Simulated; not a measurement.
# ICl: one species, many methods

How much do the methods differ for ICl? The plan is to run it at one geometry with functionals of several rungs and with coupled cluster. The yardstick is the atomisation energy at the CCSD(T) limit.

The runs use an electronic-structure code, Gaussian basis; functionals in def2-TZVPP, the program's frozen cores in correlated methods.

Levels to be run: LDA (SPW92), PBE-D4, revPBE-D4, BLYP-D4, r2SCAN-D4, B97M-V, PBE0-D4, B3LYP-D4, r2SCANh-D4, r2SCAN0-D4, HSE06-D4, BHLYP-D4, CAM-B3LYP-D4, LC-ωPBE, ωB97X-V, ωB97M-V, B2PLYP, PBE-QIDH; CCSD(T)/def2-SVP; CCSD(T)/def2-TZVPP; CCSD(T)/def2-QZVPP; extrapolation to the limit; RPA on PBE.

**1. The geometry**

All runs share one geometry, relaxed beforehand with PBE0-D4 in a triple-zeta def2 set. I takes the def2 core potential; no spin-orbit term is included.

SMILES `ClI`, 2 atoms, charge 0, spin multiplicity 1.

Atoms are counted from 1 here; the program's logs count them from 0.

Bond lengths: Cl1–I2 2.312 Å.

**2. LDA**

This LDA is Slater exchange with PW92 correlation.

File in.yaml:

```yaml
crystal:
  periodic: [false, false, false]
  atoms:
    - {symbol: Cl, position_ang: [0.000000, 0.000000, -0.002580]}
    - {symbol: I, position_ang: [-0.000000, -0.000000, 2.309100]}
basis:
  gaussian: {orbitals: def2-TZVPP}
hamiltonian: {xc: lda}
output: {orbitals: {seedname: orbitals}}
```

On the command line:

```
> dft run in.yaml --threads 2 --pin off --events-out ev --progress --plain --max-ram 20480MiB --backend cpu
```

After this run come: PBE-D4 (GGA); revPBE-D4 (GGA); BLYP-D4 (GGA); r2SCAN-D4 (meta-GGA); B97M-V (meta-GGA); PBE0-D4 (hybrid); B3LYP-D4 (hybrid); r2SCANh-D4 (hybrid); r2SCAN0-D4 (hybrid); HSE06-D4 (hybrid); BHLYP-D4 (hybrid); CAM-B3LYP-D4 (range-separated); LC-ωPBE (range-separated); ωB97X-V (range-separated); ωB97M-V (range-separated); B2PLYP (double hybrid); PBE-QIDH (double hybrid); CCSD(T) in def2-SVP; CCSD(T) in def2-TZVPP; CCSD(T) in def2-QZVPP; RPA on PBE orbitals.

Before running them: what should the planned runs give, taken together? Wanted: atomisation energy, CCSD(T)/CBS; farthest beyond LDA; mean size of error, GGA; mean size of error, meta-GGA; mean size of error, hybrid; mean size of error, range-separated; mean size of error, double hybrid; gap, smallest and largest; T1 diagnostic.

As calculated:

```
                               quantity                                     value
        atomisation energy, CCSD(T)/CBS                              242.5 kJ/mol
  functionals within 2.4 kJ/mol (1.0 %)                                 revPBE-D4
                    farthest beyond LDA                   BHLYP-D4 (-46.0 kJ/mol)
                mean size of error, GGA                                7.8 kJ/mol
           mean size of error, meta-GGA                                7.4 kJ/mol
             mean size of error, hybrid                               20.7 kJ/mol
    mean size of error, range-separated                               23.1 kJ/mol
      mean size of error, double hybrid                               22.9 kJ/mol
              gap, smallest and largest  2.19 eV (LDA (SPW92)), 9.33 eV (LC-ωPBE)
                          T1 diagnostic                                    0.0083
triples share of the correlation energy                                     2.8 %
```

In words: LDA overbinds by 75.1 kJ/mol (31 %). PBE-D4 is off by +14.9 kJ/mol. Double hybrids carry the basis error of their MP2 part in triple zeta, and no dispersion term here, so their miss is partly the set-up's. Taken by rung, meta-GGA functionals do best (7.4 kJ/mol on average) and range-separated ones worst beyond LDA (23.1 kJ/mol). The gap between the best rungs is small, so their order is not settled. RPA and LDA stand outside this count. Misses under about 2.4 kJ/mol are within the doubt on the reference itself, which lacks core-valence correlation, spin-orbit coupling and higher excitations, and its outer-core shells are covered unevenly. All levels share the lack of spin-orbit coupling, which lowers the free heavy atoms and so the true binding. Hartree-Fock recovers 33 % of the binding; the rest is correlation. CCSD(T) in def2-SVP is off by -78.8 kJ/mol, so the small basis spoils what the method gains. Orbital gaps span 2.2 to 9.3 eV; exact exchange widens them. Against the measured enthalpy of formation, CCSD(T)/CBS is off by -32.3 kJ/mol and PBE-D4 by -47.2 kJ/mol. Left out at every level are anharmonicity, which would lower the calculated values a little, and the spin-orbit lowering of the Cl, I atoms, which would raise them by several kJ/mol an atom or more for Cl, Br and I; core-valence correlation, missing in the reference, would lower it. Correlated methods include outer-core shells of I, which these sets cover unevenly.

**Sources of the measured values.**

All values here are compiled ones from reference works and refer to the gas.

Thermochemistry gives a small positive enthalpy of formation from the elements. At 298 K it is 17.5 ± 0.1 kJ/mol [2], and another compilation has a standard value of 4.25 kcal/mol [1], about 18 kJ/mol. At 0 K the values are 19.1 ± 0.1 kJ/mol [2] and 4.574 ± 0.025 kcal/mol [3], which agree within their uncertainties. The reference state of iodine is the crystal, so a calculated formation enthalpy also needs the energy of solid iodine; the dissociation energy avoids this.

For dissociation into atoms, compiled thermochemical data give 49.6 kcal/mol at 298 K [4]. This is slightly low for that temperature, where the usual value is a little over 50 kcal/mol. Other compilations give an experimental bond energy of 50.5 kcal/mol [5] and a dissociation energy of 2.16 eV [6], about 50 kcal/mol. A static calculation without spin-orbit coupling overestimates the dissociation energy by roughly 0.35 eV, mostly because it misses the fine-structure lowering of the free iodine atom, and by a further 0.02 eV or so if zero-point energy is omitted.

Ionisation of the molecule requires 10.088 ± 0.01 eV [2].

For the bond length, a compilation based mainly on molecular spectroscopy gives 2.32 Å [7], and another gives 2.3207 Å [8].

Hyperfine structure in the microwave rotational spectrum gives a ³⁵Cl quadrupole coupling constant, eQq/h, of −82.5 MHz [10]; the same magnitude appears in a second compilation [9]. This is an older result, and later work gives about −86 MHz. For ¹²⁷I the compiled magnitude is 2944 MHz [9], also an old value, with later measurements slightly smaller.

Sources

[1] a printed reference work, on standard formation enthalpies of inorganic substances
[2] a printed reference work, on gas-phase ionization energies and ion thermochemistry of chlorine compounds
[3] a printed reference work, on enthalpies of formation of small gas molecules
[4] a printed reference work, on bond dissociation energies of gaseous molecules
[5] a printed reference work, on polar covalence and bond energies of gaseous halides
[6] a printed reference work, on electron affinities and diatomic molecule dissociation energies
[7] a printed reference work, on bond energies and bond lengths of simple molecules
[8] a printed reference work, on bond force constants and lengths of diatomic molecules
[9] a printed reference work, on nuclear quadrupole coupling in diatomic halides
[10] a printed reference work, on nuclear quadrupole coupling constants and chemical bonding

From Active Thermochemical Tables 1.112, for the gas of ClI at 298.15 K: enthalpy of formation 17.391 ± 0.013 kJ/mol.

Time and hardware: 23 of the runs behind this (inputs of 2 atoms) took 0.54 to 7 s of wall time each (median 1.4 s), on 2 threads of AMD EPYC 7R13, plus one NVIDIA H100 GPU for one of the runs. Among them: CCSD(T)/def2-SVP single point, 0.71 s on 2 threads; PBE-D4/def2-TZVPP single point, 1 s on 2 threads; CAM-B3LYP-D4/def2-TZVPP single point, 1.3 s on 2 threads; r2SCANh-D4/def2-TZVPP single point, 1.9 s on 2 threads; CCSD(T)/def2-TZVPP single point, 2.5 s on 2 threads; PBE0-D4/def2-TZVP vibrational analysis, 7 s on 2 threads. This isn't a like-for-like benchmark. The hosts and some GPUs were shared, and the program was a development build.
